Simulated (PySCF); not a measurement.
# BHLYP/cc-pVTZ run of LiH (SMILES [LiH])

What is the vertical singlet–triplet gap of LiH at BHLYP/cc-pVTZ? Input form: a Python script.

The results are computed with PySCF 2.14.0.

6 further runs of the same task are left out: 3 that didn't finish, 3 set aside as unsound or not needed.

**What is known from experiment.**

Lithium hydride, LiH, free molecule: measured properties

For the X ¹Σ⁺ ground state, reference works give an equilibrium bond length of 1.596 Å [7], with 1.59535 Å [9] and 1.60 Å [10] as further compiled values. The harmonic wavenumber ω_e is 1405.6 cm⁻¹ [7] or 1405.7 cm⁻¹ [6], and the rotational constant B_e is 7.514 cm⁻¹ [7]. Taken with the bond length, this B_e fits ⁷LiH. A rotational constant given simply as B, 7.51 cm⁻¹ [8], matches B_e and not the slightly smaller constant of the vibrational ground level.

The compiled dipole moments are 5.884 D [11], 5.88 D [10] and −5.882 D [12]. The last follows a convention in which a positive sign would put the negative charge on lithium [12], so its minus sign means Li⁺H⁻.

Three lines of the A ¹Σ⁺ – X ¹Σ⁺ system of ⁷LiH were measured by laser-induced fluorescence in a cold supersonic beam, with lithium supplied by laser ablation [5]. From v″ = 0 to v′ = 3, R(0) lies at 805798.1 GHz and R(1) at 805702.4 GHz; from v″ = 1 to v′ = 6, R(0) lies at 797837.6 GHz [5]. The wavemeter's absolute accuracy was ±0.6 GHz, and the frequencies agree with earlier tabulated ones or, for untabulated lines, with values from Dunham coefficients [5]. Each is a transition between single rovibrational levels, to be compared with a calculated level difference and not with a vertical excitation energy.

The compiled energy for dissociation into gaseous atoms is 56 kcal/mol at 0 K [3], and the bond enthalpy at 298 K is 56.91 ± 0.01 kcal/mol [1]. The zero-point energy, about 2 kcal/mol, has to be added to the 0 K value before it is compared with a calculated well depth. The standard enthalpy of formation of the gas is 139.2 kJ/mol [15], which is consistent with the 298 K bond enthalpy.

The compiled electron affinity is 0.342 ± 0.012 eV [4]. Two further compiled values belong to the deuterated molecule, LiD: a first ionization energy of 7.7 ± 0.1 eV [13], and a quadrupole coupling eqQ at the deuteron of 0.033 ± 0.001 MHz, from molecular beam resonance [14]. The isotope shift of the ionization energy is well below the quoted uncertainty.

One compiled dissociation energy, 2.43 eV, is labelled as a room-temperature value [2]. The label is doubtful, since the figure matches the 0 K energy and falls below the 298 K enthalpy.

Sources

[1] a printed reference work, on ionic radii and diatomic bond strengths tables
[2] a printed reference work, on covalent bonding in s-state diatomic molecules
[3] a printed reference work, on heats of formation and dissociation energies
[4] a printed reference work, on electron affinities of molecules and radicals
[5] "A supersonic beam of cold lithium hydride molecules" (2006, arXiv:physics/0612163)
[6] a printed reference work, on ab initio calculations of small molecule properties
[7] a printed reference work, on spectroscopic constants of diatomic molecules
[8] a printed reference work, on rotational energy levels and spectroscopy of linear molecules
[9] a printed reference work, on spectroscopic constants of diatomic molecules
[10] a printed reference work, on bond lengths and dipole moments of small molecules
[11] a printed reference work, on electric dipole moments of small molecules
[12] a printed reference work, on semiempirical orbital calculations compared with observed diatomic molecules
[13] a printed reference work, on gas-phase ionization energies and ion formation enthalpies
[14] a printed reference work, on hyperfine interactions from molecular beam resonance spectroscopy
[15] a printed reference work, on thermodynamic formation data for lead, lithium, magnesium compounds

The runs below aren't set against these values.

## Step 1: The molecule

LiH: 2 atoms, total charge 0, spin state singlet. As SMILES, `[LiH]`. The bond length is the measured one.

Bond lengths: Li1–H2 1.596 Å.

## Step 2: A single-point energy at BHLYP/cc-pVTZ

File calc.py:

```python
from pyscf import gto, dft

molecule = gto.Mole()
molecule.atom = 'Li 0.000000 0.000000 0.000000; H 0.000000 0.000000 1.595700'
molecule.max_memory = 1860
molecule.charge = 0
molecule.basis = 'cc-pvtz'
molecule.verbose = 3
molecule.build()

myscf = dft.RKS(molecule, xc='bhandhlyp')
myscf.conv_tol = 1e-10
myscf.grids.level = 5
myscf.kernel()
if not myscf.converged:
    myscf = myscf.newton().run(myscf.mo_coeff, myscf.mo_occ)

etot = myscf.e_tot
print(f'total energy: {etot:.8f} hartree')
```

Started as:

```
$ OMP_NUM_THREADS=1 python calc.py
```

The program printed:

```text
converged SCF energy = -8.07249115591249
total energy: -8.07249116 hartree
```

Wall time 1.6 s (1 thread of Arm Neoverse V1, shared host); peak memory 0.23 GiB.

## Step 3: The triplet at the same level

File input.py:

```python
from pyscf import gto, dft

system = gto.M(
    atom='Li 0.000000 0.000000 0.000000; H 0.000000 0.000000 1.595700',
    verbose=3,
    charge=0,
    spin=2,
    basis='cc-pvtz',
    max_memory=1860,
)

mf = dft.UKS(system, xc='bhandhlyp')
mf.conv_tol = 1e-10
mf.grids.level = 5
mf.kernel()
if not mf.converged:
    mf = mf.newton().run(mf.mo_coeff, mf.mo_occ)

energy = mf.e_tot
print('E(%s) = %.9f' % ('BHLYP', energy))
```

Started as:

```
$ OMP_NUM_THREADS=1 python input.py
```

The program printed:

```text
WARN: HOMO -0.0616723777624273 >= LUMO -0.3026181020528

WARN: HOMO -0.134456869860876 >= LUMO -0.19160940582513

WARN: HOMO -0.131516872251074 >= LUMO -0.152935403540918

WARN: HOMO -0.130993579047761 >= LUMO -0.150722970288359

WARN: HOMO -0.13090081134386 >= LUMO -0.150642298589363

WARN: HOMO -0.130901606965039 >= LUMO -0.150676494059939

WARN: HOMO -0.13090256461026 >= LUMO -0.150629109089001

WARN: HOMO -0.130903048283652 >= LUMO -0.15064180647295

WARN: HOMO -0.130903066611241 >= LUMO -0.150641511381314

converged SCF energy = -7.9528295246687  <S^2> = 2.0000256  2S+1 = 3.0000171
E(BHLYP) = -7.952829525
```

Run time: 2.6 s. Hardware: 1 thread of Arm Neoverse V1, shared host; peak memory 0.24 GiB.

## Step 4: Results

Level: BHLYP/cc-pVTZ.

| quantity | value |
| --- | --- |
| singlet: total energy | -8.07249 Eh |
| singlet: dipole moment | 5.79 D |
| singlet: HOMO energy | -6.52 eV |
| singlet: LUMO energy | -0.85 eV |
| singlet: HOMO–LUMO gap | 5.67 eV |
| triplet: total energy | -7.95283 Eh |
| triplet: dipole moment | 4.29 D |
| triplet: HOMO energy (highest over α and β) | -3.56 eV |
| triplet: ⟨S²⟩ | 2.000 |
| vertical energy of the triplet above the singlet | 3.256 eV |

What this shows: At this shape the triplet lies 3.26 eV (314 kJ/mol) above the singlet.
